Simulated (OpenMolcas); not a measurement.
**CH3F (fluoromethane) at 6 levels**

Wanted: a comparison of 6 runs (HF/3-21G, B3LYP/6-31G*, B3LYP/def2-TZVPP, BLYP/def2-TZVPP, M06-2X/def2-TZVPP, revPBE/def2-TZVPP) of CH3F (fluoromethane). 

The calculation is run with OpenMolcas 26.06.

**Experimental background.**

The species is fluoromethane, a symmetric top of C₃ᵥ symmetry, and most of the values are compiled ones from reference works. The compiled geometry has a C–F bond of 1.383 Å, a C–H bond of 1.100 Å and an H–C–H angle of 110.6° [6]; a rounded C–F length of 139 pm is also tabulated [10]. Hard X-ray diffraction on the fluid near and above its critical point gave a C–F distance of 1.416 ± 0.008 Å, independent of density [9]. This distance, called an equilibrium one in the source, comes from a Debye-equation fit with a separate displacement parameter [9]. It exceeds the compiled 1.383 Å by 0.033 Å, about four times its stated uncertainty, and is unusually long for this molecule, so it is a poor reference for the free-molecule geometry. The rotational constant B, perpendicular to the symmetry axis, is 25536.12 MHz [8]. An older microwave value of 0.851204 cm⁻¹ [7] is about 0.07% lower on conversion; the former is preferred because it matches the well-established ground-state constant.

The C–F stretch ν₃ of the isolated monomer lies at 1048.6 cm⁻¹ in the infrared [13]. An older compiled value puts the CH₃ deformation ν₂ at 1468 cm⁻¹ [14], but this figure is closer to the degenerate deformation ν₅, which lies slightly above ν₂, so the assignment is doubtful. The electric dipole moment is given as 6.19 × 10⁻³⁰ C m [1], 1.85 D [2] and 1.858 D [3], which agree to within 0.01 D. The mean static polarisability, from the dielectric constant, is 3.30 × 10⁻⁴⁰ C² m² J⁻¹ [1].

Photoelectron spectroscopy gives an adiabatic ionisation energy of 12.54 eV and a vertical one of 13.05 eV for the 2e orbital [4]; another compilation has 12.47 eV for the first ionisation energy [5]. The vertical value is the one to set beside a calculation at the fixed geometry of the neutral molecule. Core-level binding energies from X-ray photoelectron spectroscopy are 293.6 ± 0.2 eV for C 1s and 692.4 ± 0.2 eV for F 1s [11]. The proton affinity is 598.9 kJ/mol [12], and the C–F bond strength, for dissociation into CH₃ and F, is 460 kJ/mol [10]. Relative to a static calculation, anharmonicity lowers the C–F stretch by roughly 20–30 cm⁻¹, zero-point energy lowers the bond strength by roughly 25 kJ/mol, and the dielectric polarisability includes a positive vibrational part beyond the electronic one.

The compiled ¹H NMR shifts of the methyl protons are 4.26 ppm [18], 4.3 ppm [17] and 4.5 ppm [16], and the geminal ²J(H–H) coupling is −9.6 Hz [15]; these are suited only to coarse comparison.

Sources

[1] a printed reference work, on molecular polarisabilities and hyperpolarisabilities of small molecules
[2] a printed reference work, on gas-phase electric dipole moments of small molecules
[3] a printed reference work, on permittivity and dipole moments of gases
[4] a printed reference work, on ionization energies of small gas-phase molecules
[5] a printed reference work, on gas-phase proton affinities and ionisation energies
[6] a printed reference work, on calculated and experimental geometries of small molecules
[7] a printed reference work, on microwave rotational spectroscopy of symmetric top molecules
[8] a printed reference work, on rotational energy levels of symmetric rotor molecules
[9] "The structure of fluid trifluoromethane and methylfluoride" (2000, arXiv:cond-mat/0006157)
[10] a printed reference work, on naming, properties and preparation of alkyl halides
[11] a printed reference work, on core-level binding energies of small gas molecules
[12] a printed reference work, on gas-phase proton affinities of small molecules
[13] a printed reference work, on infrared predissociation spectroscopy of size-selected molecular clusters
[14] a printed reference work, on photoelectron spectra of fluoromethanes and halogenated ethane
[15] a printed reference work, on geminal proton coupling constants in NMR spectroscopy
[16] a printed reference work, on proton NMR chemical shifts of organic groups
[17] a printed reference work, on proton NMR shifts, units and azeotrope tables
[18] a printed reference work, on proton NMR chemical shifts and substituent effects

This is context; the session makes no direct comparison.

## (1) The structure to begin with

The species is CH3F (5 atoms), meant as a singlet with charge 0. As SMILES, `CF`. The shape is that of a PBE0-D4/def2-TZVP optimisation.

Bond lengths: C1–F2 1.376 Å, C1–H3 1.092 Å, C1–H4 1.092 Å, C1–H5 1.092 Å. Angles: F2–C1–H3 109.1°, F2–C1–H4 109.1°, F2–C1–H5 109.1°, H3–C1–H4 109.9°, H3–C1–H5 109.9°, H4–C1–H5 109.9°.

## (2) Energy and gradient at HF/3-21G (run 1)

job.input reads:

```
&GATEWAY
BASLIB = $CurrDir
COORD
5
angstrom
C       -0.050700       0.032900       0.007800
F        1.094100      -0.710500      -0.168600
H       -0.918700      -0.626900      -0.058000
H       -0.104800       0.796000      -0.772000
H       -0.019800       0.508500       0.990700
BASIS = 3-21G
GROUP = NoSym
&SEWARD
&SCF
THRESHOLDS = 1e-10 1e-07 1e-07 1e-05
PRORBITALS = 1
&ALASKA
```

The basis set 3-21G is read from a file made from the Basis Set Exchange's data (not shown).

Launch:

```sh
export MOLCAS_MEM=1860
pymolcas job.input > job.log
```

The program printed:

```text
--- Start Module: gateway ---
[...]
--- Stop Module: gateway /rc=_RC_ALL_IS_WELL_ ---
[...]
      Basis functions           24
[...]
--- Start Module: scf ---
[...]
       Convergence after  11 Iterations
[...]
::    Total SCF energy                               -138.2809243389
[...]
      Total spin, S                                     0.0000000000
[...]
      Total electronic charge=   18.000000
      Total            charge=   -0.000000
[...]
      Dipole Moment (debye):
      Origin of the operator (angstrom)=    0.5622   -0.3651   -0.0866
                   X= -1.8542E+00               Y=  1.2040E+00               Z=  2.8571E-01           Total=  2.2291E+00
      Quadrupole Moment (debye*angstrom):
[...]
--- Stop Module: scf /rc=_RC_ALL_IS_WELL_ ---
--- Start Module: alaska ---
[...]
 *              Molecular gradients               *
 **************************************************
  Irreducible representation: a
 ------------------------------------------------------------------------------------------
                              X                       Y                       Z
 ------------------------------------------------------------------------------------------
  C1                1.95720984986982E-02   -1.27843130413234E-02   -3.00563590434377E-03
  F2               -1.96697326703816E-02    1.27725600099664E-02    3.03501311169851E-03
  H3               -4.94365042240164E-03   -7.45440361593208E-03   -9.82038054780310E-04
  H4                2.14309894955067E-03    5.00091303275485E-03   -7.24872810467070E-03
  H5                2.89818564453043E-03    2.46524361452227E-03    8.20138895209466E-03
 ------------------------------------------------------------------------------------------
--- Stop Module: alaska /rc=_RC_ALL_IS_WELL_ ---
[...]
```

Wall time 1.9 s (1 thread of Arm Neoverse V1, shared host); peak memory 0.37 GiB.

## (3) Energy and forces at B3LYP/6-31G(d) (Cartesian functions) (run 2)

calc.inp reads:

```
>>> EXPORT MOLCAS_PRINT=2

&GATEWAY
 BASLIB
 $CurrDir
 COORD
 5
 angstrom
 C       -0.050700       0.032900       0.007800
 F        1.094100      -0.710500      -0.168600
 H       -0.918700      -0.626900      -0.058000
 H       -0.104800       0.796000      -0.772000
 H       -0.019800       0.508500       0.990700
 BASIS
 6-31Gs
 GROUP
 NoSym

&SEWARD
 GRIDINPUT
 Grid=UltraFine
 End of Grid

&SCF
 KSDFT
 B3LYP
 THRESHOLDS
 1e-10 1e-07 1e-07 1e-05
 PRORBITALS
 1 2

&ALASKA
```

The basis set 6-31G* is read from a file made from the Basis Set Exchange's data (not shown).

Launch:

```sh
export MOLCAS_MEM=1860
pymolcas calc.inp > calc.log
```

The program printed:

```text
--- Start Module: gateway ---
[...]
--- Stop Module: gateway /rc=_RC_ALL_IS_WELL_ ---
[...]
      Basis functions           36
[...]
--- Start Module: scf ---
[...]
       Convergence after  12 Iterations
[...]
::    Total KS-DFT energy                            -139.7337875618
[...]
      Total spin, S                                     0.0000000000
[...]
      Total electronic charge=   18.000000
      Total            charge=   -0.000000
[...]
      Dipole Moment (debye):
      Origin of the operator (angstrom)=    0.5622   -0.3651   -0.0866
                   X= -1.4073E+00               Y=  9.1381E-01               Z=  2.1686E-01           Total=  1.6919E+00
      Quadrupole Moment (debye*angstrom):
[...]
--- Stop Module: scf /rc=_RC_ALL_IS_WELL_ ---
[...]
--- Start Module: alaska ---
[...]
 *              Molecular gradients               *
 **************************************************
  Irreducible representation: a
 ------------------------------------------------------------------------------------------
                              X                       Y                       Z
 ------------------------------------------------------------------------------------------
  C1               -7.18709504293535E-04    3.92740876514974E-04    1.20418091125063E-04
  F2               -5.87611297231128E-03    3.81581736093040E-03    9.09097269702119E-04
  H3                3.31159652080970E-03    2.35387371607665E-04   -1.24638301080282E-04
  H4                1.71801209169720E-03   -2.48749351783228E-03    1.22267927934283E-03
  H5                1.56521386409739E-03   -1.95645209122475E-03   -2.12755633908124E-03
 ------------------------------------------------------------------------------------------
--- Stop Module: alaska /rc=_RC_ALL_IS_WELL_ ---
[...]
```

It took 8.4 s on 1 thread of Arm Neoverse V1, shared host; peak memory 0.37 GiB.

## (4) Energy and forces at B3LYP/def2-TZVPP (run 3)

run.inp reads:

```
* CH3F Kohn-Sham DFT
>>> EXPORT MOLCAS_PRINT=2

&GATEWAY
 BasLib
 $CurrDir
 Coord
 5
 angstrom
 C       -0.050700       0.032900       0.007800
 F        1.094100      -0.710500      -0.168600
 H       -0.918700      -0.626900      -0.058000
 H       -0.104800       0.796000      -0.772000
 H       -0.019800       0.508500       0.990700
 Basis
 def2-TZVPP
 Group
 NoSym

&SEWARD
 GridInput
 Grid=UltraFine
 End of Grid

&SCF
 KSDFT
 B3LYP
 Thresholds
 1e-10 1e-07 1e-07 1e-05
 PrOrbitals
 1 1

&ALASKA
```

The basis set def2-TZVPP is read from a file made from the Basis Set Exchange's data (not shown).

Launch:

```sh
export MOLCAS_MEM=1860
pymolcas run.inp > run.log
```

The program printed:

```text
--- Start Module: gateway ---
[...]
--- Stop Module: gateway /rc=_RC_ALL_IS_WELL_ ---
[...]
      Basis functions          104
[...]
--- Start Module: scf ---
[...]
       Convergence after  12 Iterations
[...]
::    Total KS-DFT energy                            -139.8081264479
[...]
      Total spin, S                                     0.0000000000
[...]
      Total electronic charge=   18.000000
      Total            charge=   -0.000000
[...]
      Dipole Moment (debye):
      Origin of the operator (angstrom)=    0.5622   -0.3651   -0.0866
                   X= -1.4936E+00               Y=  9.6986E-01               Z=  2.3015E-01           Total=  1.7957E+00
      Quadrupole Moment (debye*angstrom):
[...]
--- Stop Module: scf /rc=_RC_ALL_IS_WELL_ ---
[...]
--- Start Module: alaska ---
[...]
 *              Molecular gradients               *
 **************************************************
  Irreducible representation: a
 ------------------------------------------------------------------------------------------
                              X                       Y                       Z
 ------------------------------------------------------------------------------------------
  C1                7.04933261813157E-03   -4.64841609603672E-03   -1.07708150600172E-03
  F2               -6.52311875696121E-03    4.23575960518185E-03    1.00871934379732E-03
  H3               -7.41735671582866E-04   -7.32020056032345E-04   -8.70220072976269E-05
  H4                5.93395884829762E-05    7.29049035442131E-04   -8.37892805874763E-04
  H5                1.56182221878312E-04    4.15627511390904E-04    9.93276975396196E-04
 ------------------------------------------------------------------------------------------
--- Stop Module: alaska /rc=_RC_ALL_IS_WELL_ ---
[...]
```

Wall time 31 s (1 thread of Arm Neoverse V1, shared host); peak memory 0.59 GiB.

Runs 4 to 5 aren't shown in full; the table further down has their settings and results.

## (5) Energy and gradient at revPBE/def2-TZVPP (run 6)

mol.input reads:

```
* CH3F Kohn-Sham DFT
&GATEWAY
BasLib = $CurrDir
Coord
5
angstrom
C       -0.050700       0.032900       0.007800
F        1.094100      -0.710500      -0.168600
H       -0.918700      -0.626900      -0.058000
H       -0.104800       0.796000      -0.772000
H       -0.019800       0.508500       0.990700
Basis = def2-TZVPP
Group = NoSym
&SEWARD
GridInput
Grid=UltraFine
End of Grid
&SCF
KSDFT = revPBE
Thresholds = 1e-10 1e-07 1e-07 1e-05
PrOrbitals = 1 2
&ALASKA
```

The basis set def2-TZVPP is read from a file made from the Basis Set Exchange's data (not shown).

Launch:

```sh
export MOLCAS_MEM=1860
pymolcas mol.input > mol.log
```

The program printed:

```text
--- Start Module: gateway ---
[...]
--- Stop Module: gateway /rc=_RC_ALL_IS_WELL_ ---
[...]
      Basis functions          104
[...]
--- Start Module: scf ---
[...]
       Convergence after  12 Iterations
[...]
::    Total KS-DFT energy                            -139.7561324075
[...]
      Total spin, S                                     0.0000000000
[...]
      Total electronic charge=   18.000000
      Total            charge=   -0.000000
[...]
      Dipole Moment (debye):
      Origin of the operator (angstrom)=    0.5622   -0.3651   -0.0866
                   X= -1.3651E+00               Y=  8.8639E-01               Z=  2.1035E-01           Total=  1.6412E+00
      Quadrupole Moment (debye*angstrom):
[...]
--- Stop Module: scf /rc=_RC_ALL_IS_WELL_ ---
[...]
--- Start Module: alaska ---
[...]
 *              Molecular gradients               *
 **************************************************
  Irreducible representation: a
 ------------------------------------------------------------------------------------------
                              X                       Y                       Z
 ------------------------------------------------------------------------------------------
  C1                7.46416502963587E-03   -4.91827799456290E-03   -1.14114260527354E-03
  F2               -1.42043811750376E-02    9.22379382720884E-03    2.19226085289148E-03
  H3                5.08361388667700E-03    2.77846770354651E-03    2.05408579727062E-04
  H4                1.03336218203082E-03   -4.24199482445964E-03    3.70941374941802E-03
  H5                6.23240076762503E-04   -2.84198871173946E-03   -4.96594057675903E-03
 ------------------------------------------------------------------------------------------
--- Stop Module: alaska /rc=_RC_ALL_IS_WELL_ ---
[...]
```

It took 31 s on 1 thread of Arm Neoverse V1, shared host; peak memory 0.59 GiB.

## (6) The series

```csv
run,level,Cartesian functions,integration grid,energy (Eh),dipole moment (D),HOMO energy (eV),LUMO energy (eV),wall time
1,HF/3-21G,no,–,-138.280924,2.23,-13.94,7.51,1.9 s
2,B3LYP/6-31G* (Cartesian functions),yes,UltraFine,-139.733788,1.69,-9.03,2.88,8.4 s
3,B3LYP/def2-TZVPP,no,UltraFine,-139.808126,1.80,-9.56,1.29,31 s
4,BLYP/def2-TZVPP,no,UltraFine,-139.771588,1.70,-7.91,0.76,31 s
5,M06-2X/def2-TZVPP,no,UltraFine,-139.743215,1.84,-11.61,2.33,38 s
6,revPBE/def2-TZVPP,no,UltraFine,-139.756132,1.64,-7.90,0.88,31 s
```

## (7) Results

| quantity | value |
| --- | --- |
| run 6: total energy | -139.75613 Eh |
| run 6: dipole moment | 1.64 D |
| run 6: HOMO energy | -7.90 eV |
| run 6: LUMO energy | 0.88 eV |
| run 6: HOMO–LUMO gap | 8.78 eV |
| run 6: largest force on an atom | 0.878 eV/Å |

The dipole moment (its size) runs from 1.64 D (revPBE/def2-TZVPP) to 2.23 D (HF/3-21G). The two ends differ in method and basis. The HOMO–LUMO gap runs from 8.67 eV (BLYP/def2-TZVPP) to 21.45 eV (HF/3-21G). Totals of different functionals can't be ranked against each other. All runs together took 2.3 min, the longest 38 s.
